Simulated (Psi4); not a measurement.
# NO2 (nitrogen dioxide) at UPBE0/pcseg-3 (density fitting, sweep point 4)

What is the vertical ionisation energy of NO2 (nitrogen dioxide) at UPBE0/pcseg-3 (density fitting, sweep point 4)? 

Program for the calculation: Psi4 1.11.

**Experimental background.**

Nitrogen dioxide is a bent molecule. In the gas phase, a compiled structure gives an N–O bond length of 1.188 ± 0.005 Å and an O–N–O angle of 134.10 ± 0.25° [4].

Its compiled enthalpy of formation from the elements, for the ideal gas at 0 K, is 8.59 ± 0.2 kcal/mol [1]. At 298 K, reference works give 34.23 ± 0.5 kJ/mol [2] and 7.93 kcal/mol [3]. The second of these is about 33 kJ/mol, so the two differ by roughly 1 kJ/mol, more than the uncertainty attached to the first. The molar heat capacity of the gas at constant volume is listed as 6.9 cal/(mol K) at room temperature [8].

The first adiabatic ionisation energy is 9.586 ± 0.002 eV [6] and the electron affinity 2.273 eV [7], both compiled values. The gas-phase proton affinity is tabulated as 591.0 kJ/mol [5]. For the oxygen 1s level, a compilation of gas-phase photoelectron data gives a binding energy of 541.3 eV [11].

The permanent electric dipole moment is listed as 0.316 × 10⁻¹⁸ esu cm, and the mean polarisability volume as 30.2 × 10⁻²⁵ cm³ [9].

In the near infrared, the ν₁+3ν₃ combination band of the main isotopologue, ¹⁶O¹⁴N¹⁶O, is centred at 5984.7 cm⁻¹, a value quoted from earlier work [10]. The same band of ¹⁸O¹⁴N¹⁸O was first observed at 5854 cm⁻¹, with a Fourier-transform spectrometer coupled to an optical cavity that lengthens the absorption path [10]. That measurement was made at room temperature on a gas mixture at a total pressure of 8.2 mbar, prepared by oxygen exchange between NO₂ and H₂¹⁸O [10]. Replacing both oxygen atoms thus lowers the band centre by about 131 cm⁻¹. Because of anharmonicity, both centres lie below the corresponding sums of harmonic wavenumbers.

Sources

[1] a printed reference work, on enthalpies of formation of small gas molecules
[2] a printed reference work, on thermodynamic properties of minerals and nitrogen compounds
[3] a printed reference work, on thermochemical properties of nickel, niobium and nitrogen compounds
[4] a printed reference work, on bond lengths and angles of inorganic molecules
[5] a printed reference work, on gas-phase proton affinities and ionisation energies
[6] a printed reference work, on ionisation energies of gas-phase atoms and small molecules
[7] a printed reference work, on electron affinities and ionization of atoms and molecules
[8] a printed reference work, on kinetic theory and specific heats of gases
[9] a printed reference work, on physical properties of adsorbate gases and vapors
[10] "Experimental observation of the ν1+3ν3 combination bands of 16O14N18O and 18O14N18O in the near infrared spectral region" (2024, doi:10.1016/j.heliyon.2024.e24853)
[11] a printed reference work, on core-level binding energies from photoelectron spectroscopy

This is context; the session makes no direct comparison.

## Step 1: The molecule

NO2: 3 atoms, total charge 0, spin state doublet. As SMILES, `[O]N=O`. Geometry: relaxed at PBE0-D4/def2-TZVP.

Bond lengths: O1–N2 1.183 Å, N2–O3 1.183 Å. Angles: O1–N2–O3 134.8°.

## Step 2: The energy at UPBE0/pcseg-3 (density fitting, sweep point 4)

File job.dat:

```
memory 1600 MB

molecule molecule1 {
  0 2
  O      0.209760    -1.082190     0.000620
  N     -0.265470    -0.009110    -0.145890
  O      0.055690     1.091300     0.145270
  symmetry c1
}

set reference uks
set puream true
set scf_type df
set dft_radial_points 99
set dft_spherical_points 590
set maxiter 100

result = energy('pbe0/pcseg-3')
print_variables()
```

Command:

```sh
$ psi4 job.dat job.out -n 1
```

job.out:

```text
[...]
  Running in c1 symmetry.
[...]
  Nuclear repulsion =   65.620562169471711
[...]
  Multiplicity = 2
[...]
  Nalpha       = 12
  Nbeta        = 11
[...]
    Number of basis functions: 180
[...]
   @DF-UKS iter   1:  -204.89292300511732   -1.74994e-01   2.67777e-03 ADIIS/DIIS
[...]
   @DF-UKS iter   9:  -204.96520558830821   -4.43411e-08   1.95364e-07 DIIS
[...]
   @S^2 Observed:                7.542138050E-01
[...]
    Orbital Energies [Eh]
    ---------------------
    Alpha Occupied:
       1A    -19.322876     2A    -19.322861     3A    -14.635413
       4A     -1.333522     5A     -1.182275     6A     -0.705635
       7A     -0.611515     8A     -0.601180     9A     -0.599507
      10A     -0.407486    11A     -0.400521    12A     -0.304137
    Alpha Virtual:
      13A     -0.082403    14A      0.102278    15A      0.108675
      16A      0.111497    17A      0.112538    18A      0.186087
      19A      0.186635    20A      0.203491    21A      0.213727
      22A      0.233731    23A      0.267314    24A      0.294091
      25A      0.458139    26A      0.510373    27A      0.512602
[...]
  @DF-UKS Final Energy:  -204.96520558830821
   => Energetics <=
    Nuclear Repulsion Energy =             65.6205621694717109
    One-Electron Energy =                -410.0032663088111349
    Two-Electron Energy =                 157.4383156549678802
    DFT Exchange-Correlation Energy =     -18.0208171039366789
    Empirical Dispersion Energy =           0.0000000000000000
    VV10 Nonlocal Energy =                  0.0000000000000000
    Total Energy =                       -204.9652055883082085
[...]
 Multipole Moments:
 ------------------------------------------------------------------------------------
     Multipole            Electronic (a.u.)      Nuclear  (a.u.)        Total (a.u.)
 ------------------------------------------------------------------------------------
 L = 1.  Multiply by 2.5417464519 to convert [e a0] to [Debye]
 Dipole X            :         -0.1388848            0.0022473           -0.1366374
 Dipole Y            :         -0.0042029            0.0000679           -0.0041351
 Dipole Z            :          0.0000000            0.0000000            0.0000000
 Magnitude           :                                                    0.1367000
[...]
```

It took 22 s on 1 thread of Intel Xeon at 2.70GHz, shared host; peak memory 1.1 GiB.

## Step 3: The singlet cation at the same level

File input.in:

```
memory 1600 MB

molecule {
  1 1
  O      0.209760    -1.082190     0.000620
  N     -0.265470    -0.009110    -0.145890
  O      0.055690     1.091300     0.145270
  symmetry c1
}

set basis pcseg-3
set reference rks
set puream true
set scf_type df
set dft_radial_points 99
set dft_spherical_points 590

energy("pbe0")
print_variables()
```

Command:

```sh
$ psi4 input.in input.out -n 1
```

input.out:

```text
[...]
  Running in c1 symmetry.
[...]
  Nuclear repulsion =   65.620562169471711
[...]
  Multiplicity = 1
[...]
  Nalpha       = 11
  Nbeta        = 11
[...]
    Number of basis functions: 180
[...]
   @DF-RKS iter   1:  -204.44676486102045    2.71164e-01   2.78840e-03 DIIS/ADIIS
[...]
   @DF-RKS iter   8:  -204.54105450621572   -2.48857e-07   1.40437e-07 DIIS
[...]
    Orbital Energies [Eh]
    ---------------------
    Doubly Occupied:
       1A    -19.734832     2A    -19.734806     3A    -15.052416
       4A     -1.706156     5A     -1.555993     6A     -1.050484
       7A     -0.961493     8A     -0.959778     9A     -0.951639
      10A     -0.758916    11A     -0.746370
[...]
  @DF-RKS Final Energy:  -204.54105450621572
   => Energetics <=
    Nuclear Repulsion Energy =             65.6205621694717109
    One-Electron Energy =                -401.2814589732704462
    Two-Electron Energy =                 148.7870831423934419
    DFT Exchange-Correlation Energy =     -17.6672408448104257
    Empirical Dispersion Energy =           0.0000000000000000
    VV10 Nonlocal Energy =                  0.0000000000000000
    Total Energy =                       -204.5410545062157155
[...]
 Multipole Moments:
 ------------------------------------------------------------------------------------
     Multipole            Electronic (a.u.)      Nuclear  (a.u.)        Total (a.u.)
 ------------------------------------------------------------------------------------
 L = 1.  Multiply by 2.5417464519 to convert [e a0] to [Debye]
 Dipole X            :         -0.2190616            0.0022473           -0.2168143
 Dipole Y            :         -0.0066221            0.0000679           -0.0065543
 Dipole Z            :          0.0000000            0.0000000            0.0000000
 Magnitude           :                                                    0.2169134
[...]
```

Wall time 14 s (1 thread of Intel Xeon at 2.70GHz, shared host); peak memory 1.1 GiB.

## Step 4: Outcome

Level: UPBE0/pcseg-3 (density fitting, sweep point 4).

```
                                          quantity          value
                         doublet NO2: total energy  -204.96521 Eh
                        doublet NO2: dipole moment         0.35 D
   doublet NO2: HOMO energy (highest over α and β)       -8.28 eV
    doublet NO2: LUMO energy (lowest over α and β)       -3.71 eV
                                 doublet NO2: ⟨S²⟩          0.754
                      singlet cation: total energy  -204.54105 Eh
                       singlet cation: HOMO energy      -20.31 eV
                       singlet cation: LUMO energy      -14.86 eV
                     singlet cation: HOMO–LUMO gap        5.45 eV
vertical ionisation energy (to the singlet cation)      11.542 eV
```

**Reading.** The vertical ionisation energy comes to 11.54 eV (266 kcal/mol). Only the singlet of the ionised species was computed; a triplet could lie lower.
